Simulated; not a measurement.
# CaO: the cell at several levels of theory, part 2 of 4

Plane waves.

### 3 Relaxing with r2SCAN

Start: the result of step 2.

input.yaml reads:

```yaml
crystal:
  lattice:
    - [0.0, 2.4150560109, 2.4150560109]
    - [2.4150560109, 0.0, 2.4150560109]
    - [2.4150560109, 2.4150560109, 0.0]
  atoms:
    - { symbol: Ca, position: [0.0, 0.0, 0.0] }
    - { symbol: O, position: [0.5, 0.5, 0.5] }
kpoints:
  mp_grid: { grid: [8, 8, 8] }
hamiltonian:
  xc: r2scan
scf:
  occupations: { method: fermi_dirac, width: 0.02 }
relax:
  f_tol: 0.005
  cell: {}
```

The run is started by

```
$ dft run input.yaml --threads 1 --pin off --max-ram 2304MiB --backend cpu --events-out ev --progress --plain --runs-dir out
```

The log of the run:

```text
Warning: RAYON_NUM_THREADS=1 ignored (pool sized by the plan → 1); use --threads N
Engine: dft, x86_64-unknown-linux-gnu
Pseudopotentials: kind: paw
Pseudopotential: Ca, paw, valence charge 10, recommended cutoff 500 eV (meta_gga), Ca.paw
Pseudopotential: O, paw, valence charge 6, recommended cutoff 500 eV (meta_gga), O.paw
Functional definition: r2SCAN
  parameter k0 = 0.174
  parameter k1 = 0.065
  parameter a1 = 4.9479
  exchange = r2scan_x(k0 = k0, k1 = k1, a1 = a1)
  correlation = r2scan_c
Crystal: 2 atoms, lattice volume = 28.172 Å³
Basis set: ecut = 500 eV, 725 PW (Γ), exchange–correlation on 100×100×100 points (64 copies of the dense FFT grid, shifted against one another)
Bands: 12, of which v1, the nominal top of the filled ones, is band 8 counted from 1 (7 counted from 0)
Symmetry: 48 space group operations
Space group: Fm-3m (ITA 225), of the structure as read, at distance tolerance 3.0e-5 Å
k-points: 29 of 512
Non-local potential: Ca, projectors of the file, l = 0: 3, l = 1: 2, l = 2: 2
Non-local potential: O, projectors of the file, l = 0: 2, l = 1: 2, l = 2: 1
PAW form: soft (Blöchl's): semilocal exchange-correlation on the pseudo side does not see the compensation charge
PAW frozen core: Ca, regenerated for the run's functional (the file was generated under x = pbe(κ = 0.804, μ = 0.2195149727645171), c = pbe(β = 0.06672455060314922))
PAW frozen core: O, regenerated for the run's functional (the file was generated under x = pbe(κ = 0.804, μ = 0.2195149727645171), c = pbe(β = 0.06672455060314922))
PAW one-centre angular grid: Ca, 302 points (default); XC on 160 Gauss nodes
PAW one-centre angular grid: O, 302 points (default); XC on 160 Gauss nodes
Initial density: superposition of atomic densities (neutral atoms: chi_scale 0, normalization atom), corrected by the library's trained network
Initial wavefunctions: pseudopotential atomic-orbital guess
Functional: x = r2scan, c = r2scan; τ floored in thin density (d = 2e-4 eV/Å³)
SCF iter   1: F=—  HF=-2394.018502 eV  |F-HF|=—  |Δ(HF+E_count)|=         —  Δρ=1.10e-2  dr2=4.25e-2  dr2_τ=5.91e-2  ethr=1.77e-3  ⟨swp⟩=7.4  Hψ=2537  notcnv=0
preconditioner: auto → none  [insulator: Δε(μ)=4.468 eV  Ē_g=19.222 eV  σ=0.020 eV  W_gap=1.00  n_scr=8 (ndim 8)  ℏωp=26.2 eV  f_vac=0.000  D(μ)=0.00/eV (n_scr^D=0)  ε∞_Penn≈2.9]
SCF iter   2: F=—  HF=-2394.093966 eV  |F-HF|=—  |Δ(HF+E_count)|=   7.55e-2  Δρ=1.05e-2  dr2=1.88e-2  dr2_τ=4.20e-3  ethr=2.65e-4  ⟨swp⟩=2.1  Hψ=814  notcnv=0
SCF iter   3: F=—  HF=-2394.089637 eV  |F-HF|=—  |Δ(HF+E_count)|=   4.33e-3  Δρ=2.55e-3  dr2=8.88e-4  dr2_τ=9.00e-5  ethr=1.18e-4  ⟨swp⟩=2.0  Hψ=551  notcnv=0
SCF iter   4: F=—  HF=-2394.089508 eV  |F-HF|=—  |Δ(HF+E_count)|=   1.29e-4  Δρ=4.49e-4  dr2=1.69e-5  dr2_τ=6.56e-6  ethr=5.55e-6  ⟨swp⟩=3.0  Hψ=663  notcnv=0
SCF iter   5: F=—  HF=-2394.089514 eV  |F-HF|=—  |Δ(HF+E_count)|=   5.37e-6  Δρ=6.94e-5  dr2=3.92e-7  dr2_τ=1.26e-7  ethr=1.06e-7  ⟨swp⟩=2.8  Hψ=555  notcnv=0
SCF iter   6: F=-2394.089514 eV  HF=-2394.089514 eV  |F-HF|=5.30e-9  |Δ(HF+E_count)|=   4.31e-7  Δρ=1.01e-5  dr2=9.33e-9  dr2_τ=2.56e-9  ethr=6.25e-10  ⟨swp⟩=4.0  Hψ=1159  notcnv=0
SCF 1 converged in 6 iterations: F = -2394.089514 eV  dr2 = 9.33e-9
relax step   1: F+E_penalty+E_count = -2394.08951404 eV  Δ(F+E_penalty+E_count) = +0.000e0 eV  max|allowed force component| = 3.747e-30 eV/Å  Δτ_max = 0.0000 Å  P = -2.451 GPa  Ω = 28.172 Å³  (6 SCF iters, dr2 threshold 1.00e-7 eV, accepted)
Crystal: 2 atoms, lattice volume = 27.408 Å³
Initial density: handed on by an earlier stage of this run
Initial wavefunctions: those handed on with the density
iter 1 solved again at ethr=2.61e-6 eV; its pass at ethr=3.10e-3 eV (dr2=4.17e-4 eV) is discarded
SCF iter   1: F=—  HF=-2394.085194 eV  |F-HF|=—  |Δ(HF+E_count)|=         —  Δρ=1.36e-3  dr2=4.31e-4  dr2_τ=9.39e-3  ethr=2.61e-6  ⟨swp⟩=1.5  Hψ=2444  notcnv=0
automatic band count: iteration 1 solves 11 bands in place of 12: the levels show a gap, and the empty bands left out lie too high to hold charge; the band table lists the bands solved (type scf.n_extra_bands for more)
preconditioner: auto → none  [insulator: Δε(μ)=4.206 eV  Ē_g=18.820 eV  σ=0.020 eV  W_gap=1.00  n_scr=8 (ndim 8)  ℏωp=26.5 eV  f_vac=0.000  D(μ)=0.00/eV (n_scr^D=0)  ε∞_Penn≈3.0]
SCF iter   2: F=—  HF=-2394.094246 eV  |F-HF|=—  |Δ(HF+E_count)|=   9.05e-3  Δρ=6.15e-4  dr2=1.00e-4  dr2_τ=1.73e-5  ethr=2.61e-6  ⟨swp⟩=2.0  Hψ=638  notcnv=0
SCF iter   3: F=—  HF=-2394.094254 eV  |F-HF|=—  |Δ(HF+E_count)|=   7.94e-6  Δρ=4.71e-4  dr2=5.39e-5  dr2_τ=8.04e-6  ethr=6.26e-7  ⟨swp⟩=2.0  Hψ=583  notcnv=0
SCF iter   4: F=—  HF=-2394.094249 eV  |F-HF|=—  |Δ(HF+E_count)|=   5.50e-6  Δρ=1.02e-4  dr2=1.40e-6  dr2_τ=1.48e-7  ethr=3.37e-7  ⟨swp⟩=2.0  Hψ=416  notcnv=0
SCF iter   5: F=-2394.094249 eV  HF=-2394.094249 eV  |F-HF|=2.49e-8  |Δ(HF+E_count)|=   5.20e-7  Δρ=2.54e-5  dr2=1.73e-7  dr2_τ=6.93e-8  ethr=1.25e-9  ⟨swp⟩=2.3  Hψ=1230  notcnv=0
SCF 2 converged in 5 iterations: F = -2394.094249 eV  dr2 = 1.73e-7
relax step   2: F+E_penalty+E_count = -2394.09424902 eV  Δ(F+E_penalty+E_count) = -4.735e-3 eV  max|allowed force component| = 8.776e-30 eV/Å  Δτ_max = 0.0000 Å  P = +0.642 GPa  Ω = 27.408 Å³  energy of the carried Pulay correction = +2.436e-4 eV  (5 SCF iters, dr2 threshold 2.00e-7 eV, accepted)
Crystal: 2 atoms, lattice volume = 27.563 Å³
iter 1 solved again at ethr=1.23e-7 eV; its pass at ethr=3.10e-3 eV (dr2=1.97e-5 eV) is discarded
SCF iter   1: F=—  HF=-2394.094088 eV  |F-HF|=—  |Δ(HF+E_count)|=         —  Δρ=2.73e-4  dr2=1.61e-5  dr2_τ=4.02e-4  ethr=1.23e-7  ⟨swp⟩=2.0  Hψ=2424  notcnv=0
automatic band count: iteration 1 solves 11 bands in place of 12: the levels show a gap, and the empty bands left out lie too high to hold charge; the band table lists the bands solved (type scf.n_extra_bands for more)
preconditioner: auto → none  [insulator: Δε(μ)=4.197 eV  Ē_g=18.778 eV  σ=0.020 eV  W_gap=1.00  n_scr=8 (ndim 8)  ℏωp=26.5 eV  f_vac=0.000  D(μ)=0.00/eV (n_scr^D=0)  ε∞_Penn≈3.0]
SCF iter   2: F=—  HF=-2394.094496 eV  |F-HF|=—  |Δ(HF+E_count)|=   4.08e-4  Δρ=1.15e-4  dr2=3.80e-6  dr2_τ=6.02e-7  ethr=1.01e-7  ⟨swp⟩=2.0  Hψ=609  notcnv=0
SCF iter   3: F=—  HF=-2394.094496 eV  |F-HF|=—  |Δ(HF+E_count)|=   1.03e-7  Δρ=8.87e-5  dr2=1.90e-6  dr2_τ=2.83e-7  ethr=2.38e-8  ⟨swp⟩=2.0  Hψ=504  notcnv=0
SCF iter   4: F=-2394.094496 eV  HF=-2394.094496 eV  |F-HF|=5.27e-9  |Δ(HF+E_count)|=   1.81e-7  Δρ=2.08e-5  dr2=6.18e-8  dr2_τ=7.32e-9  ethr=1.25e-9  ⟨swp⟩=2.7  Hψ=1130  notcnv=0
SCF 3 converged in 4 iterations: F = -2394.094496 eV  dr2 = 6.18e-8
relax step   3: F+E_penalty+E_count = -2394.09449618 eV  Δ(F+E_penalty+E_count) = -2.472e-4 eV  max|allowed force component| = 6.492e-30 eV/Å  Δτ_max = 0.0000 Å  P = -0.024 GPa  Ω = 27.563 Å³  energy of the carried Pulay correction = +1.936e-4 eV  (4 SCF iters, dr2 threshold 2.00e-7 eV, accepted)
Initial wavefunctions: pseudopotential atomic-orbital guess (no wavefunctions were taken with the density)
iter 1 solved again at ethr=2.36e-6 eV; its pass at ethr=3.10e-3 eV (dr2=3.77e-4 eV) is discarded
SCF iter   1: F=—  HF=-2394.094302 eV  |F-HF|=—  |Δ(HF+E_count)|=         —  Δρ=5.69e-5  dr2=1.39e-7  dr2_τ=3.03e-7  ethr=2.36e-6  ⟨swp⟩=2.1  Hψ=3274  notcnv=0
eigensolver tolerance schedule: the retry pair's looser diagonalisation over-reported the residual by 2712.08 of it (diagonalisation noise at an unbounded share of the residual, at the tolerance the schedule requests for it); recorded, not acted on — ethr = c·dr2/N_el stays at c = 1.0e-1
preconditioner: auto → none  [insulator: Δε(μ)=4.199 eV  Ē_g=19.172 eV  σ=0.020 eV  W_gap=1.00  n_scr=8 (ndim 8)  ℏωp=26.5 eV  f_vac=0.000  D(μ)=0.00/eV (n_scr^D=0)  ε∞_Penn≈2.9]
SCF iter   2: F=—  HF=-2394.094301 eV  |F-HF|=—  |Δ(HF+E_count)|=   3.47e-7  Δρ=2.73e-5  dr2=2.27e-8  dr2_τ=2.45e-8  ethr=8.70e-10  ⟨swp⟩=2.2  Hψ=576  notcnv=0
SCF iter   3: F=—  HF=-2394.094301 eV  |F-HF|=—  |Δ(HF+E_count)|=   4.62e-8  Δρ=6.46e-6  dr2=3.68e-9  dr2_τ=1.56e-9  ethr=1.42e-10  ⟨swp⟩=2.9  Hψ=568  notcnv=0
SCF iter   4: F=—  HF=-2394.094301 eV  |F-HF|=—  |Δ(HF+E_count)|=   1.55e-9  Δρ=2.98e-6  dr2=1.35e-9  dr2_τ=4.04e-10  ethr=2.30e-11  ⟨swp⟩=2.0  Hψ=463  notcnv=0
SCF iter   5: F=—  HF=-2394.094301 eV  |F-HF|=—  |Δ(HF+E_count)|=  7.91e-11  Δρ=1.01e-6  dr2=1.41e-10  dr2_τ=3.48e-11  ethr=8.41e-12  ⟨swp⟩=2.3  Hψ=435  notcnv=0
SCF iter   6: F=-2394.094301 eV  HF=-2394.094301 eV  |F-HF|=4.55e-13  |Δ(HF+E_count)|=  2.82e-11  Δρ=1.48e-7  dr2=2.81e-12  dr2_τ=8.35e-13  ethr=1.00e-12  ⟨swp⟩=4.0  Hψ=1438  notcnv=0
SCF 4 converged in 6 iterations: F = -2394.094301 eV  dr2 = 2.81e-12
relax step   4: F+E_penalty+E_count = -2394.09430149 eV  Δ(F+E_penalty+E_count) = +1.947e-4 eV  max|allowed force component| = 5.818e-30 eV/Å  Δτ_max = 0.0000 Å  P = -0.019 GPa  Ω = 27.563 Å³  stress off target by 1.88e-2 GPa  SCF on the basis re-selected at this cell (its energy is not comparable with the rows above)  (6 SCF iters)
basis re-selected at this cell: Δ(F+E_penalty+E_count) = +1.947e-4 eV, ΔP = +0.005 GPa vs the last step (what re-selecting the basis moved, of the pressure what is left beyond the Pulay correction that the steps carried, after the strain that the cell walked since its last selection, with what the two solves' SCF thresholds leave and, on support functions, any second-order correction that the steps lacked; it is no measure of the basis error at this ecutwfc). This SCF's stress stands 1.88e-2 GPa from its target on what of the cell is left free (relax.cell.stress_tol is 5.00e-2 GPa) and its largest allowed force component is 5.82e-30 eV/Å (relax.f_tol is 5.00e-3 eV/Å): within both
SCF converged after 6 iterations
Free energy (F): -2394.094301 eV
Harris-Foulkes:  -2394.094301 eV  (|F-HF|=4.55e-13)
Internal energy: -2394.094301 eV  (E = F + TS)
E sigma→0 (E₀):  -2394.094301 eV
Fermi energy:    9.528734 eV
--- Per-component energies (eV) ---
  E_band       = -112.927342
  E_kinetic    = 457.208305
  E_local      = -887.365477  (includes V_loc(G=0)·N_el)
  E_nonlocal   = 110.434560
  E_hartree    = 294.497735
  E_xc         = -212.387072
  E_vxc        = -302.834939  (∫ρ·V_xc dr)
  E_paw        = -1023.637409  (= ΣΔE_a)
  E_vpaw       = -98.005094  (= ΣTr[D̂ρ^β])
  E_aug_tail   = 0.001011  (compensation charges beyond the density's cutoff)
  E_vtau       = 18.638797  (kinetic-family band-sum trace: ∫τ·v_τ [+ j·A + Jᵃ·Aᵃ] dr)
  E_ewald      = -1132.593348
  E_core_change = -0.252606  (= ΣΔE_core)
  E_smearing   = -0.000000  (= −TS)
  E_closure    = -0.000000  (closes the sum)
  Σ components = -2394.094301   (vs F -2394.094301, Δ=0.00e0)
--- Forces (eV/Å), atoms counted from 1 ---
  atom   1  Ca    -0.00000000     0.00000000     0.00000000
  atom   2  O      0.00000000     0.00000000     0.00000000
  max |Σ_I F_I| component: 9.40e-30 eV/Å
--- Stress (GPa, compression-positive) ---
       -0.018818      -0.000000      -0.000000
       -0.000000      -0.018818      -0.000000
       -0.000000      -0.000000      -0.018818
  P = ⅓ Tr σ = -0.0188 GPa (-0.188 kbar)
--- Relaxed structure (3 steps of the walk, 3 accepted, 1 SCFs on fresh bases) ---
  F+E_penalty+E_count = -2394.09430149 eV   max|allowed force component| = 5.818e-30 eV/Å   (the final SCF, on the basis selected at the relaxed cell)
  cell:  # Å, volume = 27.5633 Å³
    - [-2.0891025334871916e-33, 2.397547388106879, 2.397547388106879]
    - [2.397547388106879, -9.538988012975059e-34, 2.397547388106879]
    - [2.397547388106879, 2.397547388106879, -1.1067599622843737e-33]
  atoms:
    - { symbol: Ca, position: [9.137654439415902e-36, -5.3995230778357676e-36, -8.722306510354591e-36] }
    - { symbol: O, position: [0.5, 0.5, 0.5] }
```

Wall time 4.3 s (1 thread of Intel Xeon 6975P-C (Granite Rapids), shared host); peak memory 0.42 GiB.

Step by step:

| step | energy change (meV/atom) | largest force (eV/Å) | pressure (GPa) | volume (Å³/atom) |
| --- | --- | --- | --- | --- |
| 1 | 0.0 | 0.0000 | -2.45 | 14.086 |
| 2 | -2.4 | 0.0000 | 0.64 | 13.704 |
| 3 | -2.5 | 0.0000 | -0.02 | 13.782 |
| 4 | -2.4 | 0.0000 | -0.02 | 13.782 |

Step 4 solves the same cell on a plane-wave basis chosen anew, so the energy can jump there without a move.

The table lists every geometry solved, with passes on a fresh basis, whose energies don't compare exactly with the rows above.

|  | before | after | change |
| --- | --- | --- | --- |
| a (Å) | 4.830 | 4.795 | -0.72 % |
| volume (Å³/atom) | 14.086 | 13.782 | -2.16 % |
| shortest distance (Å) | 2.415 | 2.398 | -0.72 % |
| space group | Fm-3m | Fm-3m | same |

(Continued in part 3 of 4.)
